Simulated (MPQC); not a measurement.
# CaF (SMILES [F][Ca]) at 4 levels

Aim: a comparison of 4 runs (UHF/STO-3G, UHF/3-21G, UHF/def2-SVP, UHF/def2-TZVP) of CaF. 

Program for the calculation: MPQC 2.3.1.

4 further runs of the same task are left out: 4 that didn't finish.

**What is known from experiment.**

CaF is a diatomic radical with a ²Σ⁺ ground state. Millimetre and submillimetre absorption by the gas, made by reacting metal vapour with fluorine atoms, gives a compiled rotational constant B₀ of 10.2675 GHz for the main isotopologue [7]. This constant includes zero-point vibration; the equilibrium constant is larger by roughly 0.04 GHz. A compiled equilibrium bond length of 1.967 Å from ultraviolet spectroscopy [4] is too long, by roughly 0.015 Å, to agree with this rotational constant.

Compiled energies for separation into Ca and F are 125 kcal/mol [6] and 127 kcal/mol [5]. Zero-point energy places the dissociation energy at 0 K roughly 0.8 kcal/mol below the depth of the potential well. The compiled enthalpy of formation of the gas is −65.0 kcal/mol at 298.15 K and −64.76 kcal/mol at 0 K [1].

The compiled electronic g-values, expressed as differences from 2, are (20 ± 5) × 10⁻⁴ parallel to the axis and (0 ± 10) × 10⁻⁴ perpendicular to it [3]; they probably come from molecules isolated in a solid matrix, not from the free gas. Because the reference is 2, the parallel value agrees with that of the free electron.

In the lowest level of A ²Π₁/₂ (v′ = 0), the ¹⁹F hyperfine interval between F = 1 and F = 0 is 4.8 ± 1.1 MHz, obtained by fitting a model to laser-induced fluorescence measured over a range of intensities in a pulsed supersonic beam [2].

Sources

[1] a printed reference work, on thermochemical properties of cadmium and calcium compounds
[2] "Lifetime of the A(v'=0) state and Franck-Condon factor of the A-X(0-0) transition of CaF measured by the saturation of laser-induced fluorescence" (2008, arXiv:0809.1150)
[3] a printed reference work, on relativistic calculation of molecular electronic g-tensors
[4] a printed reference work, on gas-phase structures of small inorganic molecules
[5] a printed reference work, on bond energies and atomization of binary compounds
[6] a printed reference work, on flame atomization and dissociation of metal compounds
[7] a printed reference work, on millimeter-wave rotational spectroscopy of metal-containing small molecules

The runs below aren't set against these values.

**1. The structure to begin with**

The species is CaF (2 atoms), meant as a doublet with charge 0. SMILES: `[F][Ca]`. The shape comes from GFN2-xTB, which is rough for such elements, and wasn't checked as a minimum.

Bond lengths: F1–Ca2 1.853 Å.

**2. Energy and gradient at UHF/STO-3G (run 1)**

input.in

```
% emacs should use -*- KeyVal -*- mode
molecule<Molecule>: (
  symmetry = c1
  unit = bohr
  { atoms geometry } = {
    F  [ 0.00000000   0.00000000   0.00000000 ]
    Ca [ 0.00000000   0.00000000   3.50156802 ]
  }
)
basis<GaussianBasisSet>: (
  name = "STO-3G"
  molecule = $:molecule
  basisdir = "."
  puream = yes
)
mpqc: (
  checkpoint = no
  savestate = no
  restart = no
  do_energy = yes
  do_gradient = yes
  optimize = no
  mole<UHF>: (
    molecule = $:molecule
    basis = $:basis
    total_charge = 0
    multiplicity = 2
    memory = 1000000000
    print_evals = yes
    maxiter = 120
    value_accuracy = 1e-08
    guess_wavefunction<UHF>: (
      molecule = $:molecule
      total_charge = 0
      multiplicity = 2
      memory = 1000000000
      value_accuracy = 1e-3
      basis<GaussianBasisSet>: (
        name = "STO-3G"
        molecule = $:molecule
      )
    )
  )
)
```

The basis set STO-3G is read from a file made from the Basis Set Exchange's data (not shown).

On the command line:

```console
$ mpqc -o input.out input.in
```

The program printed:

```text
MPQC: Massively Parallel Quantum Chemistry
[...]
  <S^2>      = 0.762412
  total scf energy = -767.9056040538
[...]
Value of the MolecularEnergy: -767.9056040538
  Gradient of the MolecularEnergy:
      1    0.0000000000
      2    0.0000000000
      3    0.1319672028
      4   -0.0000000000
      5   -0.0000000000
      6   -0.1319672028
  Function Parameters:
    value_accuracy    = 8.069541e-09 (1.000000e-08) (computed)
    gradient_accuracy = 8.069541e-07 (1.000000e-06) (computed)
    hessian_accuracy  = 0.000000e+00 (1.000000e-04)
[...]
      symmetry = c1
[...]
      nbasis = 18
[...]
    nalpha = 15
    nbeta = 14
[...]
```

Wall time 0.14 s (1 thread of Arm Neoverse V2, shared host).

**3. Energy and gradient at UHF/3-21G (run 2)**

run.in

```
% CaF
molecule<Molecule>: (
    symmetry = c1
    unit = bohr
    { atoms geometry } = {
        F  [ 0.00000000 0.00000000 0.00000000 ]
        Ca [ 0.00000000 0.00000000 3.50156802 ]
    }
)
basis<GaussianBasisSet>: (
    name = "3-21G"
    molecule = $:molecule
    basisdir = "."
    puream = yes
)
mpqc: (
    checkpoint = no
    savestate = no
    restart = no
    do_energy = yes
    do_gradient = yes
    optimize = no
    mole<UHF>: (
        molecule = $:molecule
        basis = $:basis
        total_charge = 0
        multiplicity = 2
        memory = 1000000000
        print_evals = yes
        maxiter = 120
        value_accuracy = 1e-08
        guess_wavefunction<UHF>: (
            molecule = $:molecule
            total_charge = 0
            multiplicity = 2
            memory = 1000000000
            value_accuracy = 1e-3
            basis<GaussianBasisSet>: (
                name = "MINI (Huzinaga)"
                molecule = $:molecule
            )
        )
    )
)
```

The basis set 3-21G is read from a file made from the Basis Set Exchange's data (not shown).

On the command line:

```console
$ mpqc run.in > run.out
```

The program printed:

```text
MPQC: Massively Parallel Quantum Chemistry
[...]
  <S^2>      = 0.750885
  total scf energy = -772.3154897050
[...]
Value of the MolecularEnergy: -772.3154897050
  Gradient of the MolecularEnergy:
      1    0.0000000000
      2    0.0000000000
      3    0.0955248743
      4   -0.0000000000
      5   -0.0000000000
      6   -0.0955248743
  Function Parameters:
    value_accuracy    = 6.838701e-09 (1.000000e-08) (computed)
    gradient_accuracy = 6.838701e-07 (1.000000e-06) (computed)
    hessian_accuracy  = 0.000000e+00 (1.000000e-04)
[...]
      symmetry = c1
[...]
      nbasis = 26
[...]
    nalpha = 15
    nbeta = 14
[...]
```

Run time: 0.18 s. Hardware: 1 thread of Arm Neoverse V2, shared host.

**4. Energy and forces at UHF/def2-SVP (run 3)**

input.in

```
% CaF
molecule<Molecule>: (
    symmetry = c1
    unit = angstrom
    { atoms geometry } = {
        F  [ 0.000000       0.000000       0.000000 ]
        Ca [ 0.000000       0.000000       1.852950 ]
    }
)
basis<GaussianBasisSet>: (
    name = "def2-SVP"
    molecule = $:molecule
    basisdir = "."
    puream = yes
)
mpqc: (
    checkpoint = no
    savestate = no
    restart = no
    do_energy = yes
    do_gradient = yes
    optimize = no
    mole<UHF>: (
        molecule = $:molecule
        basis = $:basis
        total_charge = 0
        multiplicity = 2
        memory = 1000000000
        print_evals = yes
        maxiter = 120
        value_accuracy = 1e-08
        guess_wavefunction<UHF>: (
            molecule = $:molecule
            total_charge = 0
            multiplicity = 2
            memory = 1000000000
            value_accuracy = 1e-3
            basis<GaussianBasisSet>: (
                name = "STO-2G"
                molecule = $:molecule
            )
        )
    )
)
```

The basis set def2-SVP is read from a file made from the Basis Set Exchange's data (not shown).

On the command line:

```console
$ mpqc input.in > input.out
```

The program printed:

```text
MPQC: Massively Parallel Quantum Chemistry
[...]
  <S^2>      = 0.750320
  total scf energy = -776.0880314958
[...]
Value of the MolecularEnergy: -776.0880314958
  Gradient of the MolecularEnergy:
      1    0.0000000000
      2   -0.0000000000
      3    0.0599164767
      4   -0.0000000000
      5    0.0000000000
      6   -0.0599164767
  Function Parameters:
    value_accuracy    = 9.858008e-09 (1.000000e-08) (computed)
    gradient_accuracy = 9.858008e-07 (1.000000e-06) (computed)
    hessian_accuracy  = 0.000000e+00 (1.000000e-04)
[...]
      symmetry = c1
[...]
      nbasis = 38
[...]
    nalpha = 15
    nbeta = 14
[...]
```

Run time: 0.56 s. Hardware: 1 thread of Arm Neoverse V2, shared host.

**5. Energy and gradient at UHF/def2-TZVP (run 4)**

Changes to run.in since step 3:

```diff
@@ -1,2 +1,2 @@
-% CaF
+% emacs should use -*- KeyVal -*- mode
 molecule<Molecule>: (
@@ -5,4 +5,4 @@
     { atoms geometry } = {
-        F  [ 0.00000000 0.00000000 0.00000000 ]
-        Ca [ 0.00000000 0.00000000 3.50156802 ]
+        F  [ 0.00000000   0.00000000   0.00000000 ]
+        Ca [ 0.00000000   0.00000000   3.50156802 ]
     }
@@ -10,3 +10,3 @@
 basis<GaussianBasisSet>: (
-    name = "3-21G"
+    name = "def2-TZVP"
     molecule = $:molecule
@@ -38,3 +38,3 @@
             basis<GaussianBasisSet>: (
-                name = "MINI (Huzinaga)"
+                name = "3-21G"
                 molecule = $:molecule
```

The basis set def2-TZVP is read from a file made from the Basis Set Exchange's data (not shown).

On the command line:

```console
$ mpqc run.in > run.out
```

The program printed:

```text
MPQC: Massively Parallel Quantum Chemistry
[...]
  <S^2>      = 0.750285
  total scf energy = -776.3000619582
[...]
Value of the MolecularEnergy: -776.3000619582
  Gradient of the MolecularEnergy:
      1    0.0000000000
      2    0.0000000000
      3    0.0590110446
      4   -0.0000000000
      5   -0.0000000000
      6   -0.0590110446
  Function Parameters:
    value_accuracy    = 7.220710e-09 (1.000000e-08) (computed)
    gradient_accuracy = 7.220710e-07 (1.000000e-06) (computed)
    hessian_accuracy  = 0.000000e+00 (1.000000e-04)
[...]
      symmetry = c1
[...]
      nbasis = 67
[...]
    nalpha = 15
    nbeta = 14
[...]
```

Wall time 6.9 s (1 thread of Arm Neoverse V2, shared host); peak memory 0.5 GiB.

**6. All runs side by side**

```tsv
run	level	starting guess	energy (Eh)	⟨S²⟩	largest force (eV/Å)	wall time
1	UHF/STO-3G	STO-3G	-767.905604	0.762	6.786	0.14 s
2	UHF/3-21G	MINI (Huzinaga)	-772.315490	0.751	4.912	0.18 s
3	UHF/def2-SVP	STO-2G	-776.088031	0.750	3.081	0.56 s
4	UHF/def2-TZVP	3-21G	-776.300062	0.750	3.034	6.9 s
```

**7. What came out**

```
                       quantity          value
            run 4: total energy  -776.30006 Eh
                    run 4: ⟨S²⟩          0.750
run 4: largest force on an atom     3.034 eV/Å
```

What this shows: In run 1 the basis is minimal, so the values are rough. All runs together took 7.8 s, the longest 6.9 s.
